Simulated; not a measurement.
# YNi5: relaxation and properties, part 2 of 4

The task, for YNi5: relax cell and atoms, see whether it has a gap, which orbitals make up the states near it and how charge is shared and compare with the cell as listed.

DFT PBE, scalar-relativistic, plane waves, PAW. The steps go on from the part before.

**3. Full relaxation**

The input, input.yaml:

```yaml
crystal:
  lattice:
    - [4.88, 0.0, 0.0]
    - [-2.44, 4.2262039705, 0.0]
    - [0.0, 0.0, 3.98]
  atoms:
    - { symbol: "Y", position: [0.0, 0.0, 0.0] }
    - { symbol: Ni, position: [0.5, 0.0, 0.5], spin: 0.44 }
    - { symbol: Ni, position: [0.5, 0.5, 0.5], spin: 0.44 }
    - { symbol: Ni, position: [0.0, 0.5, 0.5], spin: 0.44 }
    - { symbol: Ni, position: [0.3333333333, 0.6666666667, 0.0], spin: 0.32 }
    - { symbol: Ni, position: [0.6666666667, 0.3333333333, 0.0], spin: 0.32 }
basis:
  ecutwfc: 420
kpoints:
  mp_grid: { grid: [9, 9, 10] }
hamiltonian:
  xc: pbe
scf:
  occupations: { method: gaussian, width: 0.1 }
output:
  forces: true
  stress: true
  eigenvalues: true
  populations: true
  write_density: true
  write_potential: true
  elf: true
  volumetric_format: npy
magnetization:
  spin_polarized: true
relax:
  adjacent_minimum: "off"
  f_tol: 0.005
  max_steps: 80
  cell: { stress_tol: 0.05 }
```

Launch:

```bash
$ dft run input.yaml --threads 1 --pin off --max-ram 2560MiB --backend cpu --events-out ev --progress --plain --runs-dir out
```

Log:

```text
Warning: RAYON_NUM_THREADS=1 ignored (pool sized by the plan → 1); use --threads N
Engine: dft, aarch64-unknown-linux-gnu
Pseudopotentials: kind: paw
Pseudopotential: Y, paw, valence charge 11, recommended cutoff 420 eV (normal), Y.paw
Pseudopotential: Ni, paw, valence charge 18, recommended cutoff 420 eV (normal), Ni.paw
Functional definition: PBE
  parameter kappa = 0.804
  parameter beta = 0.06672455060314922
  exchange = pbe_x(kappa = kappa, mu = beta*pi^2/3)
  correlation = pbe_c(beta = beta)
Crystal: 6 atoms, lattice volume = 82.083 Å³
Basis set: ecut = 420 eV, 1639 PW (Γ), exchange–correlation on 72×72×54 points (8 copies of the dense FFT grid, shifted against one another)
Bands: 62, of which v1, the nominal top of the filled ones, is band 51 counted from 1 (50 counted from 0)
Symmetry: 24 space group operations
Space group: P6/mmm (ITA 191), of the structure as read, at distance tolerance 4.3e-5 Å
Magnetic group: BNS 191.233 (UNI 1463), of the structure as read, at distance tolerance 4.3e-5 Å
k-points: 72 of 810
Non-local potential: Y, projectors of the file, l = 0: 3, l = 1: 2, l = 2: 2, l = 3: 1
Non-local potential: Ni, projectors of the file, l = 0: 3, l = 1: 2, l = 2: 3, l = 3: 1
PAW form: soft (Blöchl's): semilocal exchange-correlation on the pseudo side does not see the compensation charge
PAW one-centre angular grid: Y, 590 points (default); XC on 64 Gauss nodes
PAW one-centre angular grid: Ni, 590 points (default); XC on 64 Gauss nodes
Initial density: superposition of atomic densities (chi_scale 0.1, normalization cell, long waves kept (reshape's long-wave potential 0.00 eV rms))
Starting moments: Σ|m| = 1.96 μB on 5 of 6 sites
Initial wavefunctions: pseudopotential atomic-orbital guess
Functional: x = pbe(κ = 0.804, μ = 0.2195149727645171), c = pbe(β = 0.06672455060314922)
SCF iter   1: F=—  HF=-33047.935987 eV  |F-HF|=—  |Δ(HF+E_count)|=         —  Δρ=7.57e-2 (↑6.23e-2 ↓7.57e-2)  dr2=1.06e1  dr2_m=4.25e-2  M=1.821 μB ∫|m|=2.059 μB  β_m=0.30  ethr=3.10e-3  ⟨swp⟩=5.4  Hψ=26705  notcnv=0  defer=119
Mixer restart at iter 1: flushing history
preconditioner: auto → Kerker (q_TF=auto, 2.824 Å⁻¹)  [metal: Δε(μ)=0.003 eV  Ē_g=7.770 eV  σ=0.100 eV  W_gap=0.02  n_scr=26 (ndim 8)  ℏωp=31.5 eV  f_vac=0.000  D(μ)=9.29/eV (n_scr^D=136)]
spin=Collinear: Kerker preconditioning applied to the charge; magnetization (m = ρ↑ − ρ↓) channel mixes plain (no charge-response kernel on spin).
SCF iter   2: F=—  HF=-33044.005630 eV  |F-HF|=—  |Δ(HF+E_count)|=    3.93e0  Δρ=2.11e-2 (↑2.11e-2 ↓1.88e-2)  dr2=4.80e-1  dr2_m=5.76e-2  M=1.822 μB ∫|m|=2.152 μB  β_m=0.28  ethr=3.10e-3  ⟨swp⟩=2.6  Hψ=15381  notcnv=0  defer=513
SCF iter   3: F=—  HF=-33045.515524 eV  |F-HF|=—  |Δ(HF+E_count)|=    1.51e0  Δρ=1.69e-2 (↑1.69e-2 ↓1.49e-2)  dr2=4.44e-1  dr2_m=3.77e-2  M=1.804 μB ∫|m|=2.168 μB  β_m=0.64  ethr=4.75e-4  ⟨swp⟩=2.1  Hψ=14555  notcnv=0  defer=541
SCF iter   4: F=—  HF=-33048.714754 eV  |F-HF|=—  |Δ(HF+E_count)|=    3.20e0  Δρ=2.60e-2 (↑2.57e-2 ↓2.60e-2)  dr2=1.94e0  dr2_m=2.54e-3  M=1.686 μB ∫|m|=2.141 μB  β_m=0.52  ethr=4.40e-4  ⟨swp⟩=2.2  Hψ=13696  notcnv=0  defer=540  recentre
SCF iter   5: F=—  HF=-33048.457827 eV  |F-HF|=—  |Δ(HF+E_count)|=   2.57e-1  Δρ=1.02e-2 (↑1.02e-2 ↓9.67e-3)  dr2=3.41e-1  dr2_m=9.43e-3  M=1.669 μB ∫|m|=2.088 μB  β_m=0.62  ethr=4.40e-4  ⟨swp⟩=2.0  Hψ=13791  notcnv=0  defer=552
SCF iter   6: F=—  HF=-33049.241819 eV  |F-HF|=—  |Δ(HF+E_count)|=   7.84e-1  Δρ=5.00e-3 (↑4.52e-3 ↓5.00e-3)  dr2=1.46e-1  dr2_m=1.20e-3  M=1.568 μB ∫|m|=2.027 μB  β_m=0.69  ethr=3.38e-4  ⟨swp⟩=2.2  Hψ=14697  notcnv=0  defer=541
SCF iter   7: F=—  HF=-33049.256573 eV  |F-HF|=—  |Δ(HF+E_count)|=         —  Δρ=1.84e-3 (↑1.84e-3 ↓1.57e-3)  dr2=1.98e-2  dr2_m=1.25e-4  M=1.520 μB ∫|m|=1.989 μB  β_m=0.69  ethr=1.45e-4  ⟨swp⟩=2.0  Hψ=13623  notcnv=0  defer=535
Mixer restart at iter 7: flushing history
SCF iter   8: F=—  HF=-33049.253236 eV  |F-HF|=—  |Δ(HF+E_count)|=   3.34e-3  Δρ=1.70e-3 (↑1.25e-3 ↓1.70e-3)  dr2=9.88e-3  dr2_m=9.55e-5  M=1.521 μB ∫|m|=1.994 μB  β_m=0.85  ethr=1.96e-5  ⟨swp⟩=1.1  Hψ=8983  notcnv=0  defer=535
SCF iter   9: F=—  HF=-33049.253652 eV  |F-HF|=—  |Δ(HF+E_count)|=   4.16e-4  Δρ=2.83e-3 (↑2.35e-3 ↓2.83e-3)  dr2=1.65e-2  dr2_m=6.43e-5  M=1.522 μB ∫|m|=1.999 μB  β_m=0.65  ethr=9.78e-6  ⟨swp⟩=2.0  Hψ=16041  notcnv=0  defer=535
SCF iter  10: F=—  HF=-33049.250876 eV  |F-HF|=—  |Δ(HF+E_count)|=   2.78e-3  Δρ=3.29e-4 (↑3.29e-4 ↓1.78e-4)  dr2=2.36e-4  dr2_m=1.40e-5  M=1.524 μB ∫|m|=2.005 μB  β_m=0.82  ethr=9.78e-6  ⟨swp⟩=2.0  Hψ=13150  notcnv=0  defer=532
SCF iter  11: F=—  HF=-33049.250973 eV  |F-HF|=—  |Δ(HF+E_count)|=   9.74e-5  Δρ=5.28e-4 (↑3.86e-4 ↓5.28e-4)  dr2=4.46e-4  dr2_m=4.15e-6  M=1.528 μB ∫|m|=2.011 μB  β_m=0.82  ethr=2.34e-7  ⟨swp⟩=2.0  Hψ=13452  notcnv=0  defer=532
SCF iter  12: F=—  HF=-33049.250899 eV  |F-HF|=—  |Δ(HF+E_count)|=   7.35e-5  Δρ=1.28e-4 (↑5.43e-5 ↓1.28e-4)  dr2=3.30e-5  dr2_m=1.84e-6  M=1.527 μB ∫|m|=2.011 μB  β_m=0.91  ethr=2.34e-7  ⟨swp⟩=2.0  Hψ=12484  notcnv=0  defer=532
SCF iter  13: F=—  HF=-33049.250895 eV  |F-HF|=—  |Δ(HF+E_count)|=   4.65e-6  Δρ=3.25e-5 (↑2.32e-5 ↓3.25e-5)  dr2=2.06e-6  dr2_m=4.16e-8  M=1.528 μB ∫|m|=2.012 μB  β_m=0.90  ethr=3.26e-8  ⟨swp⟩=2.0  Hψ=11696  notcnv=0  defer=532
SCF iter  14: F=—  HF=-33049.250896 eV  |F-HF|=—  |Δ(HF+E_count)|=   1.20e-6  Δρ=5.03e-5 (↑2.74e-5 ↓5.03e-5)  dr2=3.64e-6  dr2_m=1.23e-7  M=1.528 μB ∫|m|=2.012 μB  β_m=0.90  ethr=2.04e-9  ⟨swp⟩=2.0  Hψ=13787  notcnv=0  defer=532
SCF iter  15: F=—  HF=-33049.250896 eV  |F-HF|=—  |Δ(HF+E_count)|=   3.86e-7  Δρ=4.81e-6 (↑4.81e-6 ↓4.12e-6)  dr2=5.37e-8  dr2_m=2.64e-9  M=1.528 μB ∫|m|=2.011 μB  β_m=0.95  ethr=2.04e-9  ⟨swp⟩=2.0  Hψ=12624  notcnv=0  defer=532
SCF iter  16: F=-33049.250896 eV  HF=-33049.250896 eV  |F-HF|=7.70e-9  |Δ(HF+E_count)|=   7.72e-9  Δρ=1.90e-6 (↑1.62e-6 ↓1.90e-6)  dr2=7.88e-9  dr2_m=1.94e-10  M=1.528 μB ∫|m|=2.011 μB  ethr=5.31e-11  ⟨swp⟩=11.4  Hψ=59033  notcnv=0
SCF 1 converged in 16 iterations: F = -33049.250896 eV  dr2 = 7.88e-9
relax step   1: F+E_penalty+E_count = -33049.25089635 eV  Δ(F+E_penalty+E_count) = +0.000e0 eV  max|allowed force component| = 1.850e-17 eV/Å  Δτ_max = 0.0000 Å  P = -0.327 GPa  Ω = 82.083 Å³  (16 SCF iters, dr2 threshold 1.00e-7 eV, accepted)
[... 15 lines left out ...]
relax step   2: F+E_penalty+E_count = -33049.25210848 eV  Δ(F+E_penalty+E_count) = -1.212e-3 eV  max|allowed force component| = 2.891e-17 eV/Å  Δτ_max = 0.0000 Å  P = -0.175 GPa  Ω = 82.012 Å³  energy of the carried Pulay correction = +2.427e-5 eV  (8 SCF iters, dr2 threshold 6.00e-7 eV, accepted)
[... 13 lines left out ...]
relax step   3: F+E_penalty+E_count = -33049.25254141 eV  Δ(F+E_penalty+E_count) = -4.329e-4 eV  max|allowed force component| = 3.238e-17 eV/Å  Δτ_max = 0.0000 Å  P = +0.014 GPa  Ω = 81.921 Å³  energy of the carried Pulay correction = +5.322e-5 eV  (8 SCF iters, dr2 threshold 6.00e-7 eV, accepted)
[... 14 lines left out ...]
relax step   4: F+E_penalty+E_count = -33049.25249212 eV  Δ(F+E_penalty+E_count) = +4.928e-5 eV  max|allowed force component| = 3.238e-17 eV/Å  Δτ_max = 0.0000 Å  P = +0.015 GPa  Ω = 81.921 Å³  stress off target by 1.56e-2 GPa  SCF on the basis re-selected at this cell (its energy is not comparable with the rows above)  (10 SCF iters)
basis re-selected at this cell: Δ(F+E_penalty+E_count) = +4.928e-5 eV, ΔP = +0.000 GPa vs the last step (what re-selecting the basis moved, of the pressure what is left beyond the Pulay correction that the steps carried, after the strain that the cell walked since its last selection, with what the two solves' SCF thresholds leave and, on support functions, any second-order correction that the steps lacked; it is no measure of the basis error at this ecutwfc). This SCF's stress stands 1.56e-2 GPa from its target on what of the cell is left free (relax.cell.stress_tol is 5.00e-2 GPa) and its largest allowed force component is 3.24e-17 eV/Å (relax.f_tol is 5.00e-3 eV/Å): within both
SCF converged after 10 iterations
Magnetization: 1.5174 μB (51.2587 up, 49.7413 down)
Absolute magnetization: 2.0018 μB (∫|ρ↑−ρ↓|, with the PAW one-centre terms)
Spin contamination: 0.0306 ħ² per cell (⟨S²⟩ above its minimum at these occupations)
Per-site moments (μB) at R_I (Å): [(-0.044832487367617274, 1.1639903148503197), (0.3859381940386611, 1.0028889783538795), (0.3859381940386614, 1.00288897835388), (0.38593819403866103, 1.0028889783538797), (0.29428851759935737, 1.0028889783538795), (0.29428851759935726, 1.0028889783538797)]
Free energy (F): -33049.252492 eV
Harris-Foulkes:  -33049.252492 eV  (|F-HF|=7.28e-12)
Internal energy: -33049.226113 eV  (E = F + TS)
E sigma→0 (E₀):  -33049.239303 eV
Entropy (-TS):   -0.026379 eV (-4.396 meV/atom)
Fermi energy:    15.669381 eV
--- Per-component energies (eV) ---
  E_band       = -1671.547106
  E_kinetic    = 1722.177116
  E_local      = -21191.192457  (includes V_loc(G=0)·N_el)
  E_nonlocal   = 3228.078579
  E_hartree    = 9000.936213
  E_xc         = -598.795503
  E_vxc        = -747.682035  (∫ρ·V_xc dr)
  E_paw        = -10976.491532  (= ΣΔE_a)
  E_vpaw       = -2684.804269  (= ΣTr[D̂ρ^β])
  E_aug_tail   = 0.002861  (compensation charges beyond the density's cutoff)
  E_ewald      = -14233.941389
  E_smearing   = -0.026379  (= −TS)
  E_closure    = 0.000000  (closes the sum)
  Σ components = -33049.252492   (vs F -33049.252492, Δ=0.00e0)
--- Forces (eV/Å), atoms counted from 1 ---
  atom   1  Y      0.00000000     0.00000000     0.00000000
  atom   2  Ni    -0.00000000     0.00000000     0.00000000
  atom   3  Ni     0.00000000     0.00000000     0.00000000
  atom   4  Ni     0.00000000    -0.00000000     0.00000000
  atom   5  Ni    -0.00000000    -0.00000000    -0.00000000
  atom   6  Ni    -0.00000000     0.00000000     0.00000000
  max |Σ_I F_I| component: 3.24e-17 eV/Å
--- Stress (GPa, compression-positive) ---
        0.014465      -0.000000      -0.000000
       -0.000000       0.014465      -0.000000
       -0.000000      -0.000000       0.015552
  P = ⅓ Tr σ = 0.0148 GPa (0.148 kbar)
--- Band table (eV; the first three rows and the last of 144) ---
  k-point 0 ↑: bands = ["-87.5860", "-87.5631", "-87.5631", "-87.3466", "-87.3453", "-48.2073", "-48.0919", "-48.0581", "-48.0581", "-47.9687", "-47.9687", "-47.9645", "-47.8638", "-47.8123", "-47.8123", "-47.7549", "-47.6440", "-47.6440", "-47.6218", "-47.6218", "-26.2676", "-6.3105", "-6.3105", "-6.2875", "7.7786", "11.3419", "12.2232", "12.2232", "12.3654", "12.4254", "12.4321", "12.4321", "12.7784", "12.7784", "13.0446", "13.5478", "13.5478", "14.0214", "14.0214", "14.2799", "14.3036", "14.3036", "14.6876", "14.6876", "14.7154", "14.9179", "14.9179", "15.5532", "15.5532", "15.5541", "16.8495", "17.0123", "17.0123", "17.0723", "17.7705", "18.3093", "18.3093", "19.9196", "19.9196", "23.6004", "23.9127", "23.9127"]
[... 3 lines left out ...]
--- Relaxed structure (3 steps of the walk, 3 accepted, 1 SCFs on fresh bases) ---
  F+E_penalty+E_count = -33049.25249212 eV   max|allowed force component| = 3.238e-17 eV/Å   (the final SCF, on the basis selected at the relaxed cell)
  cell:  # Å, volume = 81.9207 Å³
    - [4.887491793548725, 0.0, 3.159835124967619e-19]
    - [-2.4437458967743626, 4.2326920540011645, -1.5799175624838095e-19]
    - [2.5770786469925435e-19, -1.175838969420662e-34, 3.9599625331816224]
  atoms:
    - { symbol: Y, position: [-2.3702409168498794e-35, 8.505033190426057e-36, 3.3604305283138536e-37] }
    - { symbol: Ni, position: [0.5, -1.0957647412781484e-35, 0.49999999999999994] }
    - { symbol: Ni, position: [0.5, 0.5, 0.49999999999999994] }
    - { symbol: Ni, position: [-2.6364020195329776e-20, 0.5, 0.49999999999999994] }
    - { symbol: Ni, position: [0.33333333333333337, 0.6666666666666669, 4.3685596868080104e-36] }
    - { symbol: Ni, position: [0.6666666666666667, 0.33333333333333337, -6.018531076210112e-36] }
--- Löwdin populations: 6 sites ---
  site symbol       q [e]    m [muB]
     0      Y     11.0183    -0.1207
     1     Ni     17.7913     0.3782
     2     Ni     17.7913     0.3782
     3     Ni     17.7913     0.3782
     4     Ni     17.7861     0.2927
     5     Ni     17.7861     0.2927
  spilling = 0.010254 (of n_electrons = 101.000000)
```

Wall time 4 min (1 thread of Arm Neoverse V2, shared host); peak memory 0.79 GiB.

Step by step:

```csv
step,energy from step 1 (eV/cell),largest force component (eV/Å),pressure (GPa),volume (Å³)
1,0.0000,0.0000,-0.33,82.08
2,-0.0012,0.0000,-0.17,82.01
3,-0.0016,0.0000,0.01,81.92
4,-0.0016,0.0000,0.01,81.92
```

Step 1 is the start. Step 4 repeats the geometry before it on a plane-wave basis chosen anew for that cell, so its energy need not be comparable with the rows above.

|  | before | after | change |
| --- | --- | --- | --- |
| a (Å) | 4.880 | 4.887 | +0.2 % |
| b (Å) | 4.880 | 4.887 | +0.2 % |
| c (Å) | 3.980 | 3.960 | -0.5 % |
| volume (Å³/atom) | 13.68 | 13.65 | -0.2 % |
| shortest distance (Å) | 2.438 | 2.431 | -0.3 % |
| space group (0.01 Å) | P6/mmm | P6/mmm | same |

The run keeps the 24 symmetry operations of the start, so it could not have lowered the symmetry.

Site by site:

```
atom  moment in the atom's sphere (μB)  Löwdin electrons
  Y1                             -0.04             11.02
 Ni2                              0.39             17.79
 Ni3                              0.39             17.79
 Ni4                              0.39             17.79
 Ni5                              0.29             17.79
 Ni6                              0.29             17.79
```

The Löwdin counts miss 1.04 of the 101 electrons, which the atomic orbitals do not span, so they are no charges.

Density in a lattice plane of the grid's cell (edges 4.89 and 4.89 Å, at 0.000 of the third edge), which holds Y and Ni.

Ten even steps from ' ' (0.17 e/Å³) to '@' (49.96 e/Å³):
```
                                                
                                                
                                                
                                                
              ..----::..                        
            ..++%%##--..                        
          ..--%%@@**::                          
          ..--++==::                            
            ......                              
                                                
                                ......          
                              ::==++--..        
                            ::**@@%%--..        
                          ..--##%%++..          
                          ..::----..            
                                                
                                                
                                                
                                                
                                                
```
Columns run along the first of these edges and rows up along the second, over one cell in 24 and 20 even steps from the bottom left corner. Atoms in the plane (fractional): Y at (1.00, 0.00), Ni at (0.33, 0.67), Ni at (0.67, 0.33).

ELF in the same plane.

Values, 12 rows by 12 columns:
```
0.78 0.82 0.30 0.16 0.24 0.18 0.18 0.24 0.17 0.30 0.83 0.78
0.75 0.30 0.15 0.23 0.23 0.25 0.22 0.23 0.15 0.28 0.75 0.83
0.14 0.16 0.23 0.28 0.44 0.43 0.28 0.23 0.16 0.13 0.28 0.30
0.22 0.24 0.23 0.44 0.69 0.44 0.23 0.24 0.23 0.16 0.15 0.17
0.29 0.18 0.25 0.43 0.44 0.26 0.19 0.27 0.24 0.23 0.23 0.24
0.27 0.18 0.22 0.28 0.23 0.19 0.25 0.19 0.23 0.28 0.22 0.18
0.29 0.24 0.23 0.23 0.24 0.27 0.19 0.26 0.44 0.43 0.25 0.18
0.22 0.17 0.15 0.16 0.23 0.24 0.23 0.44 0.69 0.44 0.23 0.24
0.14 0.30 0.28 0.13 0.16 0.23 0.28 0.43 0.44 0.28 0.23 0.16
0.75 0.83 0.75 0.28 0.15 0.23 0.22 0.25 0.23 0.23 0.15 0.30
0.78 0.78 0.83 0.30 0.17 0.24 0.18 0.18 0.24 0.16 0.30 0.82
0.34 0.78 0.75 0.14 0.22 0.29 0.27 0.29 0.22 0.14 0.75 0.78
```
Columns run along the first of these edges and rows up along the second, over one cell in 12 and 12 even steps from the bottom left corner. Atoms in the plane (fractional): Y at (1.00, 0.00), Ni at (0.33, 0.67), Ni at (0.67, 0.33).

Both are smooth fields of the valence electrons: close to the nuclei they are not physical.

Spin density (up less down) in a lattice plane of the grid's cell (edges 4.89 and 4.89 Å, at 0.000 of the third edge), which holds Y and Ni.

Ten even steps from '0' (-0.01 e/Å³) to '9' (0.97 e/Å³):
```
000000000000000000000000
000000000000000000000000
000000000000000000000000
000000000000000000000000
000000002210000000000000
000000048720000000000000
000000279510000000000000
000000243100000000000000
000000000000000000000000
000000000000000000000000
000000000000000000000000
000000000000000134200000
000000000000001597200000
000000000000002784000000
000000000000001220000000
000000000000000000000000
000000000000000000000000
000000000000000000000000
000000000000000000000000
000000000000000000000000
```
Columns run along the first of these edges and rows up along the second, over one cell in 24 and 20 even steps from the bottom left corner. Atoms in the plane (fractional): Y at (1.00, 0.00), Ni at (0.33, 0.67), Ni at (0.67, 0.33).

[end of part 2 of 4]
